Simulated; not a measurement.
# Ge: symmetry broken, then relaxed, part 2 of 4

This session takes Ge and sets out to break the symmetry and see whether a relaxation comes back and disturb the structure and relax it again.

DFT PBEsol, scalar-relativistic, plane waves, PAW. Earlier steps stand in the parts before.

### Step 5. Relaxation of the disturbed structure

Contents of input.yaml:

```yaml
crystal:
  lattice:
    - [0.0, -2.837880726, -2.837880726]
    - [0.0, 2.837880726, -2.837880726]
    - [5.675761452, 0.0, 0.0]
  atoms:
    - { symbol: Ge, position: [0.4900903442, 0.5092467644, -0.0025845891] }
    - { symbol: Ge, position: [0.0156433344, -0.0005593485, 0.5178316491] }
    - { symbol: Ge, position: [-0.0104239977, 0.5043939652, 0.246501222] }
    - { symbol: Ge, position: [0.5046903191, -0.013081381, 0.738251718] }
basis:
  ecutwfc: 420
kpoints:
  mp_grid: { grid: [8, 8, 6] }
hamiltonian:
  xc: pbesol
scf:
  occupations: { method: gaussian, width: 0.15 }
output:
  forces: true
  stress: true
  eigenvalues: true
relax:
  adjacent_minimum: "off"
  f_tol: 0.01
  max_steps: 80
  cell: { stress_tol: 0.1 }
```

Command:

```sh
> dft run input.yaml --threads 2 --pin off --max-ram 5120MiB --backend cpu --events-out ev --progress --plain --runs-dir out
```

Output:

```text
Warning: RAYON_NUM_THREADS=2 ignored (pool sized by the plan → 2); use --threads N
Engine: dft, x86_64-unknown-linux-gnu
Pseudopotentials: kind: paw
Pseudopotential: Ge, paw, valence charge 14, recommended cutoff 420 eV (normal), Ge.paw
Functional definition: PBEsol
  exchange = pbesol_x
  correlation = pbesol_c
Crystal: 4 atoms, lattice volume = 91.420 Å³
Basis set: ecut = 420 eV, 1787 PW (Γ), exchange–correlation on 54×54×80 points (8 copies of the dense FFT grid, shifted against one another)
Bands: 34, of which v1, the nominal top of the filled ones, is band 28 counted from 1 (27 counted from 0)
Symmetry: 1 space group operations
Space group: P1 (ITA 1), of the structure as read, at distance tolerance 4.5e-5 Å
k-points: 196 of 384 (time reversal used)
Non-local potential: Ge, projectors of the file, l = 0: 2, l = 1: 2, l = 2: 3, l = 3: 1
PAW form: soft (Blöchl's): semilocal exchange-correlation on the pseudo side does not see the compensation charge
PAW frozen core: Ge, regenerated for the run's functional, and the local potential with it (the file was generated under x = pbe(κ = 0.804, μ = 0.2195149727645171), c = pbe(β = 0.06672455060314922))
PAW one-centre angular grid: Ge, 590 points (default); XC on 64 Gauss nodes
Initial density: superposition of atomic densities (neutral atoms: chi_scale 0, normalization atom), corrected by the library's trained network
Initial wavefunctions: pseudopotential atomic-orbital guess
Functional: x = pbesol(κ = 0.804, μ = 0.12345679012345678), c = pbesol(β = 0.046)
SCF iter   1: F=—  HF=-17013.794615 eV  |F-HF|=—  |Δ(HF+E_count)|=         —  Δρ=2.52e-3  dr2=6.78e-3  ethr=1.77e-3  ⟨swp⟩=5.5  Hψ=25115  notcnv=0
preconditioner: auto → Kerker (q_TF=auto, 2.514 Å⁻¹)  [metal: Δε(μ)=0.068 eV  Ē_g=22.498 eV  σ=0.150 eV  W_gap=0.25  n_scr=28 (ndim 8)  ℏωp=29.1 eV  f_vac=0.075  D(μ)=0.17/eV (n_scr^D=0)]
SCF iter   2: F=—  HF=-17013.791494 eV  |F-HF|=—  |Δ(HF+E_count)|=   3.12e-3  Δρ=1.83e-3  dr2=3.85e-3  ethr=1.21e-5  ⟨swp⟩=1.0  Hψ=8240  notcnv=0
SCF iter   3: F=—  HF=-17013.791770 eV  |F-HF|=—  |Δ(HF+E_count)|=   2.76e-4  Δρ=1.01e-3  dr2=5.48e-4  ethr=6.87e-6  ⟨swp⟩=2.0  Hψ=11860  notcnv=0
SCF iter   4: F=—  HF=-17013.791291 eV  |F-HF|=—  |Δ(HF+E_count)|=   4.79e-4  Δρ=5.28e-4  dr2=2.12e-4  ethr=9.78e-7  ⟨swp⟩=2.0  Hψ=10289  notcnv=0
SCF iter   5: F=—  HF=-17013.791329 eV  |F-HF|=—  |Δ(HF+E_count)|=   3.72e-5  Δρ=1.68e-4  dr2=2.23e-5  ethr=3.78e-7  ⟨swp⟩=2.0  Hψ=11848  notcnv=0
SCF iter   6: F=—  HF=-17013.791333 eV  |F-HF|=—  |Δ(HF+E_count)|=   4.17e-6  Δρ=4.89e-5  dr2=1.05e-6  ethr=3.99e-8  ⟨swp⟩=3.0  Hψ=11904  notcnv=0
SCF iter   7: F=—  HF=-17013.791333 eV  |F-HF|=—  |Δ(HF+E_count)|=   3.47e-7  Δρ=2.22e-5  dr2=2.56e-7  ethr=1.88e-9  ⟨swp⟩=2.0  Hψ=11852  notcnv=0
SCF iter   8: F=-17013.791333 eV  HF=-17013.791333 eV  |F-HF|=1.21e-7  |Δ(HF+E_count)|=   1.67e-7  Δρ=1.10e-5  dr2=8.60e-8  ethr=1.79e-10  ⟨swp⟩=7.1  Hψ=25533  notcnv=0
SCF 1 converged in 8 iterations: F = -17013.791333 eV  dr2 = 8.60e-8
relax step   1: F+E_penalty+E_count = -17013.79133282 eV  Δ(F+E_penalty+E_count) = +0.000e0 eV  max|allowed force component| = 1.771e0 eV/Å  Δτ_max = 0.0000 Å  P = +0.604 GPa  Ω = 91.420 Å³  (8 SCF iters, dr2 threshold 1.00e-7 eV, accepted)
Crystal: 4 atoms, lattice volume = 90.759 Å³
Basis set: ecut = 420 eV, 1779 PW (Γ), exchange–correlation on 54×54×80 points (8 copies of the dense FFT grid, shifted against one another)
Initial density: handed on by an earlier stage of this run
Initial wavefunctions: those handed on with the density
iter 1 solved again at ethr=2.82e-5 eV; its pass at ethr=3.10e-3 eV (dr2=1.58e-2 eV) is discarded
SCF iter   1: F=—  HF=-17013.972074 eV  |F-HF|=—  |Δ(HF+E_count)|=         —  Δρ=6.62e-3  dr2=1.58e-2  ethr=2.82e-5  ⟨swp⟩=1.1  Hψ=32547  notcnv=0
preconditioner: auto → Kerker (q_TF=auto, 2.517 Å⁻¹)  [metal: Δε(μ)=0.046 eV  Ē_g=22.592 eV  σ=0.150 eV  W_gap=0.17  n_scr=28 (ndim 8)  ℏωp=29.2 eV  f_vac=0.054  D(μ)=0.16/eV (n_scr^D=0)]
SCF iter   2: F=—  HF=-17013.971201 eV  |F-HF|=—  |Δ(HF+E_count)|=   8.73e-4  Δρ=3.76e-3  dr2=6.30e-3  ethr=2.81e-5  ⟨swp⟩=1.0  Hψ=6664  notcnv=0
SCF iter   3: F=—  HF=-17013.970596 eV  |F-HF|=—  |Δ(HF+E_count)|=   6.05e-4  Δρ=4.71e-4  dr2=2.64e-4  ethr=1.12e-5  ⟨swp⟩=2.2  Hψ=8007  notcnv=0
SCF iter   4: F=—  HF=-17013.970642 eV  |F-HF|=—  |Δ(HF+E_count)|=   4.55e-5  Δρ=2.38e-4  dr2=6.19e-5  ethr=4.71e-7  ⟨swp⟩=2.0  Hψ=12150  notcnv=0
SCF iter   5: F=—  HF=-17013.970606 eV  |F-HF|=—  |Δ(HF+E_count)|=   3.54e-5  Δρ=1.02e-4  dr2=1.84e-5  ethr=1.11e-7  ⟨swp⟩=2.0  Hψ=12147  notcnv=0
SCF iter   6: F=—  HF=-17013.970610 eV  |F-HF|=—  |Δ(HF+E_count)|=   3.83e-6  Δρ=2.80e-5  dr2=1.42e-6  ethr=3.29e-8  ⟨swp⟩=2.0  Hψ=8205  notcnv=0
SCF iter   7: F=-17013.970610 eV  HF=-17013.970610 eV  |F-HF|=3.11e-8  |Δ(HF+E_count)|=   3.20e-7  Δρ=9.25e-6  dr2=1.62e-7  ethr=7.14e-10  ⟨swp⟩=5.2  Hψ=24931  notcnv=0
SCF 2 converged in 7 iterations: F = -17013.970610 eV  dr2 = 1.62e-7
relax step   2: F+E_penalty+E_count = -17013.97061037 eV  Δ(F+E_penalty+E_count) = -1.793e-1 eV  max|allowed force component| = 1.658e-1 eV/Å  Δτ_max = 0.1235 Å  P = +0.548 GPa  Ω = 90.759 Å³  energy of the carried Pulay correction = +9.708e-5 eV  (7 SCF iters, dr2 threshold 4.00e-7 eV, accepted)
Crystal: 4 atoms, lattice volume = 91.145 Å³
Basis set: ecut = 420 eV, 1795 PW (Γ), exchange–correlation on 54×54×80 points (8 copies of the dense FFT grid, shifted against one another)
iter 1 solved again at ethr=3.14e-6 eV; its pass at ethr=3.10e-3 eV (dr2=1.76e-3 eV) is discarded
SCF iter   1: F=—  HF=-17013.981492 eV  |F-HF|=—  |Δ(HF+E_count)|=         —  Δρ=1.64e-3  dr2=1.78e-3  ethr=3.14e-6  ⟨swp⟩=2.4  Hψ=35601  notcnv=0
preconditioner: auto → Kerker (q_TF=auto, 2.516 Å⁻¹)  [metal: Δε(μ)=0.067 eV  Ē_g=22.564 eV  σ=0.150 eV  W_gap=0.24  n_scr=28 (ndim 8)  ℏωp=29.1 eV  f_vac=0.059  D(μ)=0.18/eV (n_scr^D=0)]
SCF iter   2: F=—  HF=-17013.981220 eV  |F-HF|=—  |Δ(HF+E_count)|=   2.72e-4  Δρ=9.87e-4  dr2=7.89e-4  ethr=3.14e-6  ⟨swp⟩=1.0  Hψ=6664  notcnv=0
SCF iter   3: F=—  HF=-17013.980983 eV  |F-HF|=—  |Δ(HF+E_count)|=   2.37e-4  Δρ=1.36e-4  dr2=1.74e-5  ethr=1.41e-6  ⟨swp⟩=2.0  Hψ=8203  notcnv=0
SCF iter   4: F=—  HF=-17013.981008 eV  |F-HF|=—  |Δ(HF+E_count)|=   2.50e-5  Δρ=4.29e-5  dr2=2.92e-6  ethr=3.11e-8  ⟨swp⟩=2.5  Hψ=12238  notcnv=0
SCF iter   5: F=—  HF=-17013.981008 eV  |F-HF|=—  |Δ(HF+E_count)|=   5.58e-7  Δρ=2.44e-5  dr2=5.30e-7  ethr=5.21e-9  ⟨swp⟩=2.0  Hψ=12156  notcnv=0
SCF iter   6: F=-17013.981008 eV  HF=-17013.981008 eV  |F-HF|=6.47e-8  |Δ(HF+E_count)|=   4.21e-7  Δρ=9.15e-6  dr2=6.75e-8  ethr=7.14e-10  ⟨swp⟩=5.1  Hψ=24772  notcnv=0
SCF 3 converged in 6 iterations: F = -17013.981008 eV  dr2 = 6.75e-8
relax step   3: F+E_penalty+E_count = -17013.98100778 eV  Δ(F+E_penalty+E_count) = -1.040e-2 eV  max|allowed force component| = 6.552e-3 eV/Å  Δτ_max = 0.0218 Å  P = +0.240 GPa  Ω = 91.145 Å³  energy of the carried Pulay correction = +4.037e-5 eV  (6 SCF iters, dr2 threshold 4.00e-7 eV, accepted)
Crystal: 4 atoms, lattice volume = 91.429 Å³
Basis set: ecut = 420 eV, 1807 PW (Γ), exchange–correlation on 54×54×80 points (8 copies of the dense FFT grid, shifted against one another)
iter 1 solved again at ethr=9.70e-8 eV; its pass at ethr=3.10e-3 eV (dr2=5.43e-5 eV) is discarded
SCF iter   1: F=—  HF=-17013.981393 eV  |F-HF|=—  |Δ(HF+E_count)|=         —  Δρ=2.77e-4  dr2=5.48e-5  ethr=9.70e-8  ⟨swp⟩=3.2  Hψ=35547  notcnv=0
preconditioner: auto → Kerker (q_TF=auto, 2.514 Å⁻¹)  [metal: Δε(μ)=0.076 eV  Ē_g=22.553 eV  σ=0.150 eV  W_gap=0.27  n_scr=28 (ndim 8)  ℏωp=29.1 eV  f_vac=0.060  D(μ)=0.18/eV (n_scr^D=0)]
SCF iter   2: F=—  HF=-17013.981411 eV  |F-HF|=—  |Δ(HF+E_count)|=   1.79e-5  Δρ=1.71e-4  dr2=2.61e-5  ethr=9.70e-8  ⟨swp⟩=1.0  Hψ=6664  notcnv=0
SCF iter   3: F=—  HF=-17013.981406 eV  |F-HF|=—  |Δ(HF+E_count)|=   5.05e-6  Δρ=3.03e-5  dr2=1.17e-6  ethr=4.66e-8  ⟨swp⟩=2.0  Hψ=8177  notcnv=0
SCF iter   4: F=-17013.981406 eV  HF=-17013.981406 eV  |F-HF|=1.64e-8  |Δ(HF+E_count)|=   4.11e-7  Δρ=1.01e-5  dr2=1.19e-7  ethr=7.14e-10  ⟨swp⟩=5.2  Hψ=28463  notcnv=0
SCF 4 converged in 4 iterations: F = -17013.981406 eV  dr2 = 1.19e-7
relax step   4: F+E_penalty+E_count = -17013.98140598 eV  Δ(F+E_penalty+E_count) = -3.982e-4 eV  max|allowed force component| = 5.342e-4 eV/Å  Δτ_max = 0.0034 Å  P = +0.031 GPa  Ω = 91.429 Å³  energy of the carried Pulay correction = -1.321e-6 eV  (4 SCF iters, dr2 threshold 4.00e-7 eV, accepted)
Initial wavefunctions: pseudopotential atomic-orbital guess (no wavefunctions were taken with the density)
iter 1 solved again at ethr=2.97e-7 eV; its pass at ethr=3.10e-3 eV (dr2=1.66e-4 eV) is discarded
SCF iter   1: F=—  HF=-17013.978001 eV  |F-HF|=—  |Δ(HF+E_count)|=         —  Δρ=6.22e-4  dr2=8.21e-6  ethr=2.97e-7  ⟨swp⟩=2.1  Hψ=38339  notcnv=0
preconditioner: auto → Kerker (q_TF=auto, 2.514 Å⁻¹)  [metal: Δε(μ)=0.079 eV  Ē_g=22.555 eV  σ=0.150 eV  W_gap=0.28  n_scr=28 (ndim 8)  ℏωp=29.1 eV  f_vac=0.059  D(μ)=0.18/eV (n_scr^D=0)]
SCF iter   2: F=—  HF=-17013.980621 eV  |F-HF|=—  |Δ(HF+E_count)|=   2.62e-3  Δρ=3.15e-4  dr2=1.92e-6  ethr=1.47e-8  ⟨swp⟩=2.3  Hψ=8287  notcnv=0
SCF iter   3: F=—  HF=-17013.981393 eV  |F-HF|=—  |Δ(HF+E_count)|=   7.72e-4  Δρ=3.21e-5  dr2=1.27e-7  ethr=3.42e-9  ⟨swp⟩=2.0  Hψ=8174  notcnv=0
SCF iter   4: F=—  HF=-17013.981400 eV  |F-HF|=—  |Δ(HF+E_count)|=   6.65e-6  Δρ=6.19e-6  dr2=5.18e-8  ethr=2.27e-10  ⟨swp⟩=2.0  Hψ=11900  notcnv=0
SCF iter   5: F=—  HF=-17013.981400 eV  |F-HF|=—  |Δ(HF+E_count)|=   2.41e-8  Δρ=3.02e-6  dr2=1.84e-8  ethr=9.24e-11  ⟨swp⟩=2.0  Hψ=11902  notcnv=0
SCF iter   6: F=—  HF=-17013.981400 eV  |F-HF|=—  |Δ(HF+E_count)|=   9.33e-9  Δρ=4.90e-7  dr2=3.56e-10  ethr=3.29e-11  ⟨swp⟩=2.0  Hψ=8237  notcnv=0
SCF iter   7: F=-17013.981400 eV  HF=-17013.981400 eV  |F-HF|=0.00e0  |Δ(HF+E_count)|=  2.69e-10  Δρ=1.85e-7  dr2=5.71e-11  ethr=1.00e-12  ⟨swp⟩=4.1  Hψ=20231  notcnv=0
SCF 5 converged in 7 iterations: F = -17013.981400 eV  dr2 = 5.71e-11
relax step   5: F+E_penalty+E_count = -17013.98139985 eV  Δ(F+E_penalty+E_count) = +6.125e-6 eV  max|allowed force component| = 5.349e-4 eV/Å  Δτ_max = 0.0000 Å  P = +0.031 GPa  Ω = 91.429 Å³  stress off target by 3.95e-2 GPa  SCF on the basis re-selected at this cell (its energy is not comparable with the rows above)  (7 SCF iters)
basis re-selected at this cell: Δ(F+E_penalty+E_count) = +6.125e-6 eV, ΔP = -0.000 GPa vs the last step (what re-selecting the basis moved, of the pressure what is left beyond the Pulay correction that the steps carried, after the strain that the cell walked since its last selection, with what the two solves' SCF thresholds leave and, on support functions, any second-order correction that the steps lacked; it is no measure of the basis error at this ecutwfc). This SCF's stress stands 3.95e-2 GPa from its target on what of the cell is left free (relax.cell.stress_tol is 1.00e-1 GPa) and its largest allowed force component is 5.35e-4 eV/Å (relax.f_tol is 1.00e-2 eV/Å): within both
SCF converged after 7 iterations
Free energy (F): -17013.981400 eV
Harris-Foulkes:  -17013.981400 eV  (|F-HF|=0.00e0)
Internal energy: -17013.979384 eV  (E = F + TS)
E sigma→0 (E₀):  -17013.980392 eV
Entropy (-TS):   -0.002015 eV (-0.504 meV/atom)
Fermi energy:    8.331262 eV
--- Per-component energies (eV) ---
  E_band       = -611.056514
  E_kinetic    = 445.985040
  E_local      = -9916.000194  (includes V_loc(G=0)·N_el)
  E_nonlocal   = 1680.462652
  E_hartree    = 4345.162226
  E_xc         = -299.789491
  E_vxc        = -258.813856  (∫ρ·V_xc dr)
  E_paw        = -7916.365473  (= ΣΔE_a)
  E_vpaw       = -1253.016458  (= ΣTr[D̂ρ^β])
  E_aug_tail   = 0.001374  (compensation charges beyond the density's cutoff)
  E_ewald      = -5357.107264
  E_core_change = 3.671745  (= ΣΔE_core)
  E_smearing   = -0.002015  (= −TS)
  E_closure    = -0.000000  (closes the sum)
  Σ components = -17013.981400   (vs F -17013.981400, Δ=0.00e0)
--- Forces (eV/Å), atoms counted from 1 ---
  atom   1  Ge    -0.00043667     0.00011649    -0.00052432
  atom   2  Ge     0.00010806    -0.00027917    -0.00006235
  atom   3  Ge     0.00019746    -0.00014786     0.00005174
  atom   4  Ge     0.00013115     0.00031054     0.00053493
  max |Σ_I F_I| component: 2.66e-9 eV/Å
--- Stress (GPa, compression-positive) ---
        0.033687       0.005775       0.000829
        0.005775       0.029364      -0.007334
        0.000829      -0.007334       0.029774
  P = ⅓ Tr σ = 0.0309 GPa (0.309 kbar)
--- Band table (eV; the first three rows and the last of 196) ---
  k-point 0: bands = ["-16.5156", "-16.5156", "-16.4827", "-16.4826", "-16.4823", "-16.4475", "-16.4466", "-16.4312", "-16.4311", "-16.3343", "-16.3343", "-16.2795", "-16.2794", "-16.2411", "-16.2410", "-16.2395", "-16.2290", "-16.2274", "-16.1881", "-16.1880", "-4.4075", "-0.5448", "-0.5443", "5.2520", "5.2537", "8.2103", "8.3093", "8.3108", "8.3234", "8.9772", "8.9795", "10.8307", "10.8392", "10.8404"]
  k-point 1: bands = ["-16.5137", "-16.5136", "-16.4868", "-16.4852", "-16.4851", "-16.4579", "-16.4427", "-16.4359", "-16.3986", "-16.3629", "-16.3119", "-16.3062", "-16.2593", "-16.2513", "-16.2372", "-16.2371", "-16.2310", "-16.2178", "-16.1914", "-16.1913", "-4.2947", "-1.6774", "0.7329", "5.3698", "5.3716", "6.6771", "7.8432", "7.8448", "8.7926", "9.4568", "9.8059", "10.4799", "11.4460", "11.4471"]
  k-point 2: bands = ["-16.5083", "-16.5082", "-16.4919", "-16.4918", "-16.4910", "-16.4772", "-16.4312", "-16.4109", "-16.3898", "-16.3625", "-16.3462", "-16.2900", "-16.2802", "-16.2415", "-16.2295", "-16.2269", "-16.2268", "-16.2120", "-16.2005", "-16.2004", "-3.9580", "-2.6372", "2.1216", "5.1124", "5.7188", "5.7206", "7.0274", "7.0290", "8.8915", "9.8245", "10.1942", "10.9678", "12.6760", "12.6768"]
  k-point 195: bands = ["-16.5292", "-16.5291", "-16.5291", "-16.5291", "-16.3910", "-16.3910", "-16.3910", "-16.3910", "-16.3419", "-16.3419", "-16.3419", "-16.3418", "-16.3113", "-16.3113", "-16.3113", "-16.3112", "-16.1753", "-16.1753", "-16.1753", "-16.1753", "-0.4558", "-0.4557", "-0.4552", "-0.4550", "4.4230", "4.4230", "4.4231", "4.4231", "12.5721", "12.5722", "12.5734", "12.5736", "12.9533", "12.9534"]
--- Relaxed structure (4 steps of the walk, 4 accepted, 1 SCFs on fresh bases) ---
  F+E_penalty+E_count = -17013.98139985 eV   max|allowed force component| = 5.349e-4 eV/Å   (the final SCF, on the basis selected at the relaxed cell)
  cell:  # Å, volume = 91.4293 Å³
    - [0.00014109666914426515, -2.8398816099625654, -2.839864950965729]
    - [-0.00010942859916170233, 2.839477470863683, -2.839460811866847]
    - [5.669166289331735, -0.0002505252683059675, -3.166806998256282e-5]
  atoms:
    - { symbol: Ge, position: [0.49997274089379096, 0.49997406415966766, 1.538632181571798e-5] }
    - { symbol: Ge, position: [3.497480466131343e-5, 3.3227535641927784e-5, 0.500008574326858] }
    - { symbol: Ge, position: [-3.9193291670458485e-5, 0.5000216828775413, 0.24998760966797667] }
    - { symbol: Ge, position: [0.500031477593218, -2.8974472850940014e-5, 0.7499884296833497] }
```

Wall time 46 s (2 threads of AMD EPYC 9R45 (Zen 5), shared host); peak memory 0.76 GiB.

The steps of the relaxation:

| step | energy from step 1 (eV/cell) | largest force component (eV/Å) | pressure (GPa) | volume (Å³) |
| --- | --- | --- | --- | --- |
| 1 | 0.0000 | 1.7713 | 0.60 | 91.42 |
| 2 | -0.1793 | 0.1658 | 0.55 | 90.76 |
| 3 | -0.1897 | 0.0066 | 0.24 | 91.14 |
| 4 | -0.1901 | 0.0005 | 0.03 | 91.43 |
| 5 | -0.1901 | 0.0005 | 0.03 | 91.43 |

Step 1 is the start. Step 5 repeats the geometry before it on a plane-wave basis chosen anew for that cell, so its energy need not be comparable with the rows above.

|  | before | after | change |
| --- | --- | --- | --- |
| a (Å) | 4.013 | 4.016 | +0.1 % |
| b (Å) | 4.013 | 4.016 | +0.1 % |
| c (Å) | 5.676 | 5.669 | -0.1 % |
| volume (Å³/atom) | 22.86 | 22.86 | 0.0 % |
| shortest distance (Å) | 2.328 | 2.458 | +5.6 % |
| space group (0.01 Å) | P1 | I4_1/amd | changed |

(Part 2 of 4 ends here.)
